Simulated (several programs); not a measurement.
## SnTe (Fm-3m) from semi-empirical methods to plane-wave DFT

Measured values to be reproduced:
- band gap: 0.18 eV (energy gap at L; a printed reference work on semiconductor and metal property tables, Fermi-Dirac integrals)
- volume: 31.45 Å³ an atom (from the lattice constants; cubic a; 300 K; a printed reference work on general and electronic properties of semiconductors)

SnTe (started from an entry of an open crystallographic database), relaxed with r2SCAN in the unnamed code, was computed with several methods. The symmetry is Fm-3m (No. 225, cubic); a = 6.379 Å in the conventional setting, 32.44 Å³ an atom. Around Sn lie 6 Te at 3.19 Å; around Te lie 6 Sn at 3.19 Å. Calculated for a static, non-magnetic cell.

```
Sn Te
1.0
     0.00000    3.18935    3.18935
     3.18935    0.00000    3.18935
     3.18935    3.18935    0.00000
Sn Te
1 1
Direct
  0.00000 0.00000 0.00000
  0.50000 0.50000 0.50000
```

Gaps and times are for a single point on this cell; volume and bulk modulus come from each method's own relaxation or energy curve at fixed shape. Times are rough, from shared hosts (Intel Xeon Platinum 8488C). A star marks a curve whose lowest point is an end point. PM6 (MOPAC), PM7 (MOPAC), GFN1-xTB (tblite), GFN2-xTB (tblite) treat a cluster of cells at its zone centre, which samples few k points: where these miss a band edge, the gap comes out too large for that reason alone. Gaps from k meshes are read at a limited set of points (mesh, symmetry points, PBE's band edges), so each method's own least gap may be somewhat smaller. xTB and the PM methods were fitted mostly to molecules, and can miss a solid's gap by electronvolts. Minimal bases can be far off for gaps. Times of the plane-wave ladder aren't listed, since it ran on unlike processors and cards. d marks a direct gap, i an indirect one (no mark: not told apart), a dash a value that wasn't computed or didn't pass its checks.

| method | kind | gap (eV) | own volume (Å³/atom) | bulk modulus (GPa) | atoms computed | processor time |
| --- | --- | --- | --- | --- | --- | --- |
| PBEsol | semilocal | – | 31.04 | – | 2 | – |
| GFN1-xTB (DFTB+) | tight binding | 1.15 d | – | – | 2 | – |
| light PBE (260 eV and a coarse mesh) | light plane-wave | 0.02 | – | – | 2 | 0.89 s |
| PM7 (MOPAC) | semi-empirical | 4.25 | – | – | cluster | – |
| PBE | semilocal | 0.01 | 32.99 | 39 | 2 | – |
| PBE/single zeta (GPAW) | small basis | 0.03 d | – | – | 2 | – |
| PM6 (MOPAC) | semi-empirical | 2.68 | – | – | cluster | – |
| GFN1-xTB (tblite) | tight binding | 0.81 | – | – | cluster | – |
| LDA | semilocal | 0.01 | 30.29 | – | 2 | – |
| r2SCAN | semilocal | 0.15 d | 32.44 | 44 | 2 | – |
| PBE/SZV (CP2K) | small basis | 0.11 d | 35.70* | 42* | 2 | – |
| PBE/DZVP (CP2K) | small basis | 0.04 d | 33.45 | 40 | 2 | – |
| PBE+SOC | semilocal | 0.15 d | – | – | 2 | – |
| GFN2-xTB (tblite) | tight binding | 0.08 | – | – | cluster | – |
| HSE06 | hybrid | 0.25 d | 32.22 | – | 2 | – |
| PBE0 | hybrid | 0.75 d | – | – | 2 | – |
| HSE06+SOC | hybrid | 0.01 | – | – | 2 | – |

Against HSE06 (0.25 eV) and with closed or daggered gaps left aside, the nearest gap at the points sampled is that of PBE+SOC (-0.10 eV) and the farthest that of PM7 (MOPAC) (+4.00 eV). HSE06 is only a yardstick of convenience, and nearness to it can be luck.

Volumes against r2SCAN's: PBEsol -4.3 %, PBE +1.7 %, LDA -6.6 %, PBE/DZVP (CP2K) +3.1 %, HSE06 -0.7 %.

With PBE the bands overlap or touch, or nearly. Semilocal functionals can close a real gap, so this doesn't show a metal; small gaps of other methods may in turn close between the points read or with spin-orbit coupling, and the solid may be a semimetal.

Comparison with experiment:
- Band gap, measured 0.18 eV: GFN1-xTB (DFTB+) +0.97 eV, light PBE (260 eV and a coarse mesh) -0.16 eV, PM7 (MOPAC) +4.07 eV, PBE -0.17 eV, PBE/single zeta (GPAW) -0.15 eV, PM6 (MOPAC) +2.50 eV, GFN1-xTB (tblite) +0.63 eV, LDA -0.17 eV, r2SCAN -0.03 eV, PBE/SZV (CP2K) -0.07 eV, PBE/DZVP (CP2K) -0.14 eV, PBE+SOC -0.03 eV, GFN2-xTB (tblite) -0.10 eV, HSE06 +0.07 eV, PBE0 +0.57 eV, HSE06+SOC -0.17 eV.
- Volume, measured 31.45 Å³ an atom: PBEsol -1.3 %, PBE +4.9 %, LDA -3.7 %, r2SCAN +3.2 %, PBE/DZVP (CP2K) +6.3 %, HSE06 +2.5 %.
The calculations are for a static lattice; samples hold vibrations, temperature and, in optical gaps, excitons. A measured value is shown where most reports agree with it, and only for the quantities listed. In such narrow-gap compounds of heavy elements the bands can be inverted, in the sample or in a calculation; the differences are of unsigned gaps, so agreement can be luck.

Only the rows marked +SOC include spin-orbit coupling.
